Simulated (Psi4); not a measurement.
# C3H5N (propanenitrile) at CCSD/def2-SVPD

What is the energy change on altering one bond length of C3H5N (propanenitrile) at CCSD/def2-SVPD? 

Program for the calculation: Psi4 1.11.

**What is known from experiment.**

Ethyl cyanide is an asymmetric top close to the prolate limit [1]. For the parent isotopologue in its ground vibrational state, rotational spectroscopy gives A = 27663.68206 ± 0.00052 MHz, B = 4714.187784 ± 0.000080 MHz and C = 4235.085063 ± 0.000074 MHz, quoted from earlier work [1].

Three species carrying two ¹³C atoms were measured by submillimetre spectroscopy on enriched gas at room temperature and about 10 Pa [1]. Their ground-state constants A, B and C, rounded to 0.001 MHz, are:

- CH₃¹³CH₂¹³CN: 27021.859, 4673.124 and 4186.642 MHz [1]
- ¹³CH₃CH₂¹³CN: 27314.275, 4572.984 and 4112.859 MHz [1]
- ¹³CH₃¹³CH₂CN: 26713.800, 4584.330 and 4107.934 MHz [1]

The standard deviations for these three species are below 0.0003 MHz for A and below 0.00004 MHz for B and C [1]. All four sets refer to Watson's S reduction in the Iʳ representation [1]. Relative to the parent, A falls by 349.407 MHz in ¹³CH₃CH₂¹³CN and by 949.882 MHz in ¹³CH₃¹³CH₂CN; such differences test a computed geometry with much of the vibrational contribution cancelled.

The constants themselves are averages over zero-point motion. They generally lie below those of the static equilibrium structure, by roughly 1 % or less, which is still far more than the experimental uncertainty.

The dipole moment of the parent species has components of 3.816 ± 0.003 D along the a inertial axis and 1.235 ± 0.001 D along the b axis, both quoted from earlier work [1]. The large moment is attributed to the cyano group [1]. A compiled total moment of 4.02 D [3] agrees with the vector sum of these components to about 0.01 D.

The compiled standard enthalpy of formation of the gas is 51.7 kJ/mol [2]. For breaking the CH₃–CH₂CN bond, a compiled enthalpy at 298 K is 336.4 ± 4.2 kJ/mol [4]; this is an older value, and later work is somewhat higher. Loss of zero-point energy on dissociation, only partly offset by thermal terms, places the bond enthalpy roughly 30 kJ/mol below the purely electronic dissociation energy.

Sources

[1] "Spectroscopic study and astronomical detection of doubly 13C-substituted ethyl cyanide" (2016, arXiv:1604.03256)
[2] a printed reference work, on standard thermodynamic properties of chemical substances
[3] a printed reference work, on electric dipole moments of carbon-containing molecules
[4] a printed reference work, on bond dissociation energies of polyatomic molecules

This is context; the session makes no direct comparison.

### Step 1. The molecule

C3H5N: 9 atoms, total charge 0, spin state singlet. SMILES: `CCC#N`. Geometry: relaxed at PBE0-D4/def2-TZVP.

Bond lengths: C1–C2 1.526 Å, C2–C3 1.455 Å, C3–N4 1.150 Å, C1–H5 1.091 Å, C1–H6 1.091 Å, C1–H7 1.091 Å, C2–H8 1.094 Å, C2–H9 1.094 Å. Some angles: C1–C2–C3 112.4°, C2–C3–N4 179.0°, C1–C2–H8 110.8°, C1–C2–H9 110.8°, C3–C2–H8 108.0°, C3–C2–H9 108.0°, C2–C1–H5 110.9°, C2–C1–H6 109.9°, C2–C1–H7 110.9°, H8–C2–H9 106.7°.

### Step 2. The energy at CCSD/def2-SVPD

File calc.in:

```
memory 1600 MB

molecule {
  0 1
  C     -0.406530     0.827960    -0.438170
  C     -0.117130    -0.318420     0.526230
  C      0.980750    -1.159530     0.075140
  N      1.850440    -1.812720    -0.296990
  H     -0.677880     0.448780    -1.424000
  H     -1.233850     1.430130    -0.060230
  H      0.466080     1.472300    -0.550620
  H     -0.999220    -0.953050     0.650040
  H      0.137320     0.064530     1.518590
  symmetry c1
}

set globals {
  basis def2-SVPD
  reference rhf
  puream true
  e_convergence 1e-09
  d_convergence 1e-08
  scf_type pk
  num_frozen_docc 4
}

E = energy('ccsd')
```

Launch:

```sh
$ psi4 -i calc.in -o calc.out -n 1
```

calc.out (excerpt; [...] marks lines left out):

```text
[...]
  Running in c1 symmetry.
[...]
  Nuclear repulsion =  103.356379131497576
[...]
  Multiplicity = 1
[...]
  Nalpha       = 15
  Nbeta        = 15
[...]
    Number of basis functions: 120
[...]
   @RHF iter   1:  -170.72343500233293   -8.25570e-01   3.58991e-03 ADIIS/DIIS
[...]
   @RHF iter  12:  -170.83818905592116   -3.62661e-11   6.16529e-09 DIIS
[...]
    Orbital Energies [Eh]
    ---------------------
    Doubly Occupied:
       1A    -15.570933     2A    -11.290241     3A    -11.278155
       4A    -11.256104     5A     -1.210750     6A     -1.077805
       7A     -0.906414     8A     -0.703074     9A     -0.661240
      10A     -0.593330    11A     -0.563205    12A     -0.544315
      13A     -0.542144    14A     -0.462271    15A     -0.461067
[...]
  @RHF Final Energy:  -170.83818905592116
   => Energetics <=
    Nuclear Repulsion Energy =            103.3563791314975759
    One-Electron Energy =                -434.1470391162341684
    Two-Electron Energy =                 159.9524709288154156
    Total Energy =                       -170.8381890559211627
[...]
 Multipole Moments:
 ------------------------------------------------------------------------------------
     Multipole            Electronic (a.u.)      Nuclear  (a.u.)        Total (a.u.)
 ------------------------------------------------------------------------------------
 L = 1.  Multiply by 2.5417464519 to convert [e a0] to [Debye]
 Dipole X            :          3.3706890           -4.6427876           -1.2720985
 Dipole Y            :         -3.9035898            4.9268617            1.0232719
 Dipole Z            :          0.1631825            0.3020685            0.4652509
 Magnitude           :                                                    1.6975802
[...]
      * MP2 total energy                      = -171.426134786882244
[...]
      * CCSD total energy                     = -171.458858709949595
[...]
```

Wall time 82 s (1 thread of Intel Xeon Platinum 8259CL at 2.50GHz (Skylake/Cascade Lake), shared host); peak memory 1.5 GiB.

### Step 3. The distorted shape at the same level

File input.dat:

```
memory 1600 mb

molecule m {
  C     -0.449931     0.999881    -0.582800
  C     -0.117130    -0.318420     0.526230
  C      0.980750    -1.159530     0.075140
  N      1.850440    -1.812720    -0.296990
  H     -0.721281     0.620701    -1.568630
  H     -1.277251     1.602051    -0.204860
  H      0.422679     1.644221    -0.695250
  H     -0.999220    -0.953050     0.650040
  H      0.137320     0.064530     1.518590
  units angstrom
  symmetry c1
  no_reorient
  no_com
}

set {
  basis           def2-SVPD
  reference       rhf
  puream          true
  e_convergence   1e-09
  d_convergence   1e-08
  scf_type        pk
  num_frozen_docc 4
}

energy("ccsd")
```

Launch:

```sh
$ psi4 -i input.dat -o output.dat -n 1
```

output.dat (excerpt; [...] marks lines left out):

```text
[...]
  Running in c1 symmetry.
[...]
  Nuclear repulsion =   99.822206933028539
[...]
  Multiplicity = 1
[...]
  Nalpha       = 15
  Nbeta        = 15
[...]
    Number of basis functions: 120
[...]
   @RHF iter   1:  -170.71142792821877   -1.14337e+00   3.45756e-03 ADIIS/DIIS
[...]
   @RHF iter  13:  -170.81837169703766   -3.35376e-12   1.98405e-09 DIIS
[...]
    Orbital Energies [Eh]
    ---------------------
    Doubly Occupied:
       1A    -15.569205     2A    -11.303583     3A    -11.278645
       4A    -11.275902     5A     -1.208391     6A     -1.038882
       7A     -0.917822     8A     -0.688134     9A     -0.641763
      10A     -0.577142    11A     -0.560908    12A     -0.550578
      13A     -0.544596    14A     -0.460735    15A     -0.448435
[...]
  @RHF Final Energy:  -170.81837169703766
   => Energetics <=
    Nuclear Repulsion Energy =             99.8222069330285393
    One-Electron Energy =                -427.1517112002159706
    Two-Electron Energy =                 156.5111325701497549
    Total Energy =                       -170.8183716970376622
[...]
 Multipole Moments:
 ------------------------------------------------------------------------------------
     Multipole            Electronic (a.u.)      Nuclear  (a.u.)        Total (a.u.)
 ------------------------------------------------------------------------------------
 L = 1.  Multiply by 2.5417464519 to convert [e a0] to [Debye]
 Dipole X            :        -25.8537124           24.5616416           -1.2920708
 Dipole Y            :         24.8577580          -23.7708668            1.0868912
 Dipole Z            :          4.7020280           -4.2851808            0.4168472
 Magnitude           :                                                    1.7391208
[...]
      * MP2 total energy                      = -171.407867120372060
[...]
      * CCSD total energy                     = -171.441353009096815
[...]
```

Wall time 81 s (1 thread of Intel Xeon Platinum 8259CL at 2.50GHz (Skylake/Cascade Lake), shared host); peak memory 1.5 GiB.

### Step 4. Outcome

At CCSD/def2-SVPD, 4 core orbitals frozen:

| quantity | value |
| --- | --- |
| first shape: total energy | -171.45886 Eh |
| first shape: HOMO energy (Hartree–Fock orbitals) | -12.55 eV |
| first shape: LUMO energy (Hartree–Fock orbitals) | 2.34 eV |
| first shape: HOMO–LUMO gap (Hartree–Fock orbitals) | 14.89 eV |
| first shape: correlation energy (4 core orbitals frozen) | -620.7 mEh |
| first shape: T1 diagnostic | 0.011 |
| distorted shape: total energy | -171.44135 Eh |
| distorted shape: HOMO energy (Hartree–Fock orbitals) | -12.20 eV |
| distorted shape: LUMO energy (Hartree–Fock orbitals) | 2.36 eV |
| distorted shape: HOMO–LUMO gap (Hartree–Fock orbitals) | 14.56 eV |
| distorted shape: correlation energy (4 core orbitals frozen) | -623.0 mEh |
| distorted shape: T1 diagnostic | 0.012 |
| energy change with the C1–C2 bond stretched from 1.526 to 1.755 Å | 0.476 eV |

What this shows: With the C1–C2 bond stretched from 1.526 to 1.755 Å the energy rises by 0.48 eV (46.0 kJ/mol). The first shape isn't relaxed at this level, so the change isn't measured from a minimum.
